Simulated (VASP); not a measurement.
# GaN (F-43m) in VASP: single point with LDA

Aim: the single point of GaN with LDA.

All numbers are computed with VASP 6.6.1; they aren't measurements. Logs are shortened: lines on timing, memory, paths and dates and some standing lists are left out, and cuts for length are marked.

**Experimental background.**

From a printed reference work, textbook, for a bulk crystal of GaN at 0 K: band gap 3.299 eV (direct).

How close the calculation comes is told below.

### 1 Starting point

Symmetry: F-43m, No. 216, cubic system. Conventional cell: a = 4.507 Å, b = 4.507 Å, c = 4.507 Å, α = 90.00°, β = 90.00°, γ = 90.00°. Ga (site symmetry -43m) is surrounded by 4 N at 1.95 Å. Around N (site symmetry -43m) lie 4 Ga at 1.95 Å.

The cell is a database's computed one.

### 2 Single point, LDA

INCAR reads:

```
SYSTEM = GaN
PREC     = Accurate       ! precision mode
ENCUT    = 520            ! plane-wave cutoff, eV
EDIFF    = 1E-6           ! SCF threshold, eV
ISMEAR   = 0              ! smearing method
SIGMA    = 0.01           ! smearing width, eV
LREAL    = .False.        ! projectors in reciprocal space
LASPH    = .True.         ! aspherical terms in the spheres
NELM     = 60             ! most SCF steps
ALGO     = Normal         ! electronic algorithm
ISIF     = 2              ! what is computed and relaxed
LWAVE    = .False.        ! write WAVECAR
LCHARG   = .True.         ! write CHGCAR
GGA      = CA             ! functional
LELF     = .True.         ! ELF
LVHAR    = .True.       
NBANDS   = 16             ! bands
LUSENCCL = .False.
```

KPOINTS reads:

```
Automatic mesh
0
Gamma
  6 6 6
  0 0 0
```

POSCAR reads:

```
GaN
1.0
    0.0000000000      2.2535006075      2.2535006075
    2.2535006075      0.0000000000      2.2535006075
    2.2535006075      2.2535006075      0.0000000000
Ga N
1 1
Direct
    0.0000000000      0.0000000000      0.0000000000
    0.7500000000      0.7500000000      0.7500000000
```

Potentials or basis: VASP PAW LDA potentials, release 64 (Ga_d, N).

Launch:

```bash
> cat potpaw_LDA.64/Ga_d/POTCAR potpaw_LDA.64/N/POTCAR > POTCAR
> mpirun -np 1 vasp_std > vasp.out
```

OUTCAR:

```text
SYSTEM = GaN
   PREC = Accurate
   ENCUT = 520
   EDIFF = 1E-6
   ISMEAR = 0
   LREAL = .False.
   LASPH = .True.
   NELM = 60
   ISIF = 2
   GGA = CA

 ion  position               nearest neighbor table
   1  0.000  0.000  0.000-   2 1.95   2 1.95   2 1.95   2 1.95
   2  0.750  0.750  0.750-   1 1.95   1 1.95   1 1.95   1 1.95

  LATTYP: Found a face centered cubic cell.
 ALAT       =     4.5070012150

  Lattice vectors:

 A1 = (   0.0000000000,   2.2535006075,   2.2535006075)
 A2 = (   2.2535006075,   0.0000000000,   2.2535006075)
 A3 = (   2.2535006075,   2.2535006075,   0.0000000000)

Analysis of symmetry for initial positions (statically):
=====================================================================
 Subroutine PRICEL returns:
 Original cell was already a primitive cell.

 Routine SETGRP: Setting up the symmetry group for a
 face centered cubic supercell.

 Subroutine GETGRP returns: Found 24 space group operations
 (whereof 24 operations were pure point group operations)
 out of a pool of 48 trial point group operations.

The static configuration has the point symmetry T_d .

Analysis of symmetry for dynamics (positions and initial velocities):
=====================================================================
 Subroutine PRICEL returns:
 Original cell was already a primitive cell.

 Routine SETGRP: Setting up the symmetry group for a
 face centered cubic supercell.

 Subroutine GETGRP returns: Found 24 space group operations
 (whereof 24 operations were pure point group operations)
 out of a pool of 48 trial point group operations.

The dynamic configuration has the point symmetry T_d .

 Subroutine INISYM returns: Found 24 space group operations
 (whereof 24 operations are pure point group operations),
 and found     1 'primitive' translations

----------------------------------------------------------------------------------------

                                     Primitive cell

  volume of cell :      22.8877

  direct lattice vectors                    reciprocal lattice vectors
     0.000000000  2.253500607  2.253500607    -0.221877020  0.221877020  0.221877020
     2.253500607  0.000000000  2.253500607     0.221877020 -0.221877020  0.221877020
     2.253500607  2.253500607  0.000000000     0.221877020  0.221877020 -0.221877020

  length of vectors
     3.186931122  3.186931122  3.186931122     0.384302272  0.384302272  0.384302272

  position of ions in fractional coordinates (direct lattice)
     0.000000000  0.000000000  0.000000000
     0.750000000  0.750000000  0.750000000

  ion indices of the primitive-cell ions
   primitive index   ion index
                 1           1
                 2           2

----------------------------------------------------------------------------------------

 KPOINTS: Automatic mesh

Automatic generation of k-mesh.
 Grid dimensions read from file:
 generate k-points for:    6    6    6

 Generating k-lattice:

  Cartesian coordinates                     Fractional coordinates (reciprocal lattice)
    -0.036979503  0.036979503  0.036979503     0.166666667  0.000000000  0.000000000
     0.036979503 -0.036979503  0.036979503     0.000000000  0.166666667  0.000000000
     0.036979503  0.036979503 -0.036979503     0.000000000  0.000000000  0.166666667

  Length of vectors
     0.064050379  0.064050379  0.064050379

  Shift w.r.t. Gamma in fractional coordinates (k-lattice)
     0.000000000  0.000000000  0.000000000

 Subroutine IBZKPT returns following result:
 ===========================================

 Found     16 irreducible k-points:

 Following reciprocal coordinates:
            Coordinates               Weight
  0.000000  0.000000  0.000000      1.000000
  0.166667  0.000000  0.000000      8.000000
  0.333333  0.000000  0.000000      8.000000
  0.500000  0.000000  0.000000      4.000000
  0.166667  0.166667  0.000000      6.000000
  0.333333  0.166667  0.000000     24.000000
[... 8 lines left out ...]
 -0.333333  0.333333  0.166667     24.000000
 -0.333333  0.500000  0.166667     12.000000
   k-points           NKPTS =     16   k-points in BZ     NKDIM =     16   number of bands    NBANDS=     16
   number of dos      NEDOS =    301   number of ions     NIONS =      2
   total plane-waves  NPLWV =  13824
   dimension x,y,z NGX =    24 NGY =   24 NGZ =   24
   dimension x,y,z NGXF=    48 NGYF=   48 NGZF=   48
   ions per type =               1   1
   NGX,Y,Z   is equivalent  to a cutoff of  12.52, 12.52, 12.52 a.u.
   NGXF,Y,Z  is equivalent  to a cutoff of  25.04, 25.04, 25.04 a.u.
 SYSTEM =  GaN
   PREC   = accura    normal or accurate (medium, high low for compatibility)
   ISTART =      0    job   : 0-new  1-cont  2-samecut
   ICHARG =      2    charge: 1-file 2-atom 10-const
   ISPIN  =      1    spin polarized calculation?
   LNONCOLLINEAR =      F non collinear calculations
   LSORBIT =      F    spin-orbit coupling
   LASPH  =      T    aspherical Exc in radial PAW
   ENCUT  =  520.0 eV  38.22 Ry    6.18 a.u.   5.93  5.93  5.93*2*pi/ulx,y,z
   NELM   =     60;   NELMIN=  2; NELMDL= -5     # of ELM steps
   EDIFF  = 0.1E-05   stopping-criterion for ELM
   LREAL  =      F    real-space projection
   EDIFFG = 0.1E-04   stopping-criterion for IOM
   NSW    =      0    number of steps for IOM
   IBRION =     -1    ionic relax: 0-MD 1-quasi-New 2-CG
   NFREE  =      0    steps in history (QN), initial steepest desc. (CG)
   ISIF   =      2    stress and relaxation
   ISYM   =      2    0-nonsym 1-usesym 2-fastsym
   POTIM  = 0.5000    time-step for ionic-motion
   TEBEG  =    0.0;   TEEND  =   0.0 temperature during run
   PSTRESS=    0.0 pullay stress
   NELECT =      18.0000    total number of electrons
   NUPDOWN=      -1.0000    fix difference up-down
   EMIN   =  10.00;   EMAX   =-10.00  energy-range for DOS
   EFERMI =   0.00;   METHOD = LEGACY
   ISMEAR =     0;   SIGMA  =   0.01  broadening in eV -4-tet -1-fermi 0-gaus
   EFERMI_NEDOS =   21; number of points for ismear=-14 and -15
   IALGO  =     38    algorithm
   IMIX   =      4    mixing-type and parameters
     AMIX     =   0.40;   BMIX     =  1.00
     AMIX_MAG =   1.60;   BMIX_MAG =  1.00
  volume/ion in A,a.u.               =      11.44        77.23
  Fermi-wavevector in a.u.,A,eV,Ry     =   1.511117  2.855596 31.068543  2.283473
  Thomas-Fermi vector in A             =   2.621216
   LORBIT       =      0    0 simple, 1 ext, 2 COOP (PROOUT), +10 PAW based schemes
   GGA     = CA    functional components
   LHFCALC =     F    Hartree Fock is set to
   AEXX    =    0.0000 exact exchange contribution
   IVDW    =     0    specifies the selected vdW correction
   LEPSILON=     F    determine dielectric tensor
   LRPA    =     F    only Hartree local field effects (RPA)
 non-spin polarized calculation
 Gauss-broadening in eV      SIGMA  =   0.01
  energy-cutoff  :      520.00
  volume of cell :       22.89
 maximum number of plane-waves:       636
   NGX = 11   NGY = 11   NGZ = 11

 number of electron      18.0000002 magnetization

 Free energy of the ion-electron system (eV)
  ---------------------------------------------------
  ext. energy  EPLUGINS =         0.00000000
  ---------------------------------------------------
  free energy    TOTEN  =       -13.92841667 eV

  energy without entropy =      -13.92841667  energy(sigma->0) =      -13.92841667

 E-fermi :   5.1698     XC(G=0): -12.1176

 val. band max:        5.0356630908   @ k =   0.0000   0.0000   0.0000
 cond. band min:       6.7808244530   @ k =   0.0000   0.0000   0.0000
 fundamental gap:      1.7451613623
 Fermi energy:         5.1697903501

 k-point     1 :       0.0000    0.0000    0.0000
  band No.  band energies     occupation
      1     -10.7687      2.00000
      2      -8.5222      2.00000
      3      -8.5222      2.00000
      4      -8.5222      2.00000
      5      -8.2044      2.00000
      6      -8.2044      2.00000
[... 8 lines left out ...]
     15      23.7123      0.00000
     16      23.7123      0.00000

 k-point     2 :       0.1667    0.0000    0.0000
  band No.  band energies     occupation
      1     -10.4838      2.00000
      2      -8.4883      2.00000
      3      -8.4883      2.00000
      4      -8.3866      2.00000
      5      -8.2059      2.00000
      6      -8.2059      2.00000
[... 8 lines left out ...]
     15      21.8174      0.00000
     16      21.8174      0.00000

 k-point     3 :       0.3333    0.0000    0.0000
  band No.  band energies     occupation
      1     -10.0416      2.00000
      2      -8.4437      2.00000
      3      -8.4437      2.00000
      4      -8.1835      2.00000
      5      -8.1835      2.00000
      6      -7.6632      2.00000
[... 8 lines left out ...]
     15      22.5503      0.00000
     16      22.5503      0.00000

 k-point     4 :       0.5000    0.0000    0.0000
  band No.  band energies     occupation
      1      -9.9165      2.00000
      2      -8.4354      2.00000
      3      -8.4354      2.00000
      4      -8.1570      2.00000
      5      -8.1570      2.00000
      6      -6.8168      2.00000
[... 8 lines left out ...]
     15      24.4878      0.00000
     16      24.4878      0.00000
[... 172 lines left out ...]
 k-point    14 :       0.5000    0.3333    0.1667
  band No.  band energies     occupation
      1      -9.8486      2.00000
      2      -8.3888      2.00000
      3      -8.3664      2.00000
      4      -8.2629      2.00000
      5      -8.1674      2.00000
      6      -6.9556      2.00000
[... 8 lines left out ...]
     15      24.7412      0.00000
     16      27.2771      0.00000

 k-point    15 :      -0.3333    0.3333    0.1667
  band No.  band energies     occupation
      1      -9.7921      2.00000
      2      -8.4031      2.00000
      3      -8.3364      2.00000
      4      -8.2277      2.00000
      5      -8.1811      2.00000
      6      -6.2818      2.00000
[... 8 lines left out ...]
     15      23.7547      0.00000
     16      27.6471      0.00000

 k-point    16 :      -0.3333    0.5000    0.1667
  band No.  band energies     occupation
      1      -9.7655      2.00000
      2      -8.3944      2.00000
      3      -8.3200      2.00000
      4      -8.2118      2.00000
      5      -8.1646      2.00000
      6      -6.1163      2.00000
[... 8 lines left out ...]
     15      25.5246      0.00000
     16      27.9000      0.00000

------------------------ aborting loop because EDIFF is reached ----------------------------------------

  FORCE on cell =-STRESS in cart. coord.  units (eV):
  Direction    XX          YY          ZZ          XY          YZ          ZX
  --------------------------------------------------------------------------------------
  -------------------------------------------------------------------------------------
  Total       -0.7914688     -0.7914688     -0.7914688     -0.0000000     -0.0000000     -0.0000000
  in kB      -55.4040289    -55.4040289    -55.4040289     -0.0000000     -0.0000000     -0.0000000
  external PRESSURE =     -55.4040289 kB  Pullay stress =       0.0000000 kB

 VOLUME and BASIS-vectors are now :
 -----------------------------------------------------------------------------
  energy-cutoff  :      520.00
  volume of cell :       22.89
      direct lattice vectors                 reciprocal lattice vectors
     0.000000000  2.253500607  2.253500607    -0.221877020  0.221877020  0.221877020
     2.253500607  0.000000000  2.253500607     0.221877020 -0.221877020  0.221877020
     2.253500607  2.253500607  0.000000000     0.221877020  0.221877020 -0.221877020

 POSITION                                       TOTAL-FORCE (eV/Angst)
 -----------------------------------------------------------------------------------
      0.00000      0.00000      0.00000         0.000000     -0.000000     -0.000000
      3.38025      3.38025      3.38025        -0.000000      0.000000      0.000000
 -----------------------------------------------------------------------------------
    total drift:                               -0.000002     -0.000002     -0.000002

  FREE ENERGIE OF THE ION-ELECTRON SYSTEM (eV)
  ---------------------------------------------------
  free  energy   TOTEN  =       -13.9284166724 eV

  energy  without entropy=      -13.9284166724  energy(sigma->0) =      -13.92841667
```

It took 27 s on 1 × NVIDIA H100 80GB with 1 thread of Intel Xeon Platinum 8481C at 2.70GHz (Sapphire Rapids), shared host; peak memory 1.1 GiB.

What came out:

```yaml
Free_energy: -13.9284 eV
Pressure: -5.5 GPa
Band_gap_on_the_k_mesh: 1.75 eV, direct
```

Levels at points of the mesh, in eV from the valence-band top:
```tsv
k point	band 7	band 8	band 9	band 10	band 11	band 12
(0.00, 0.00, 0.00)	0.00	0.00	0.00	1.75	10.11	10.11
(0.50, 0.00, 0.00)	-7.12	-0.98	-0.98	4.54	8.60	10.20
(0.50, 0.50, 0.00)	-6.21	-2.73	-2.73	3.24	6.48	11.50
```

### 3 How close it comes

Step 2. Against the measured gap of GaN, 3.299 eV (direct; 0 K; a printed reference work, textbook), the calculated 1.75 eV is off by -1.55 eV. Spin-orbit coupling on Ga is left out. The value is that of LDA, without temperature or zero-point motion. Semilocal functionals fall short of measured gaps as a rule. The cell is a database's relaxed one, not the measured one, which moves gaps too.
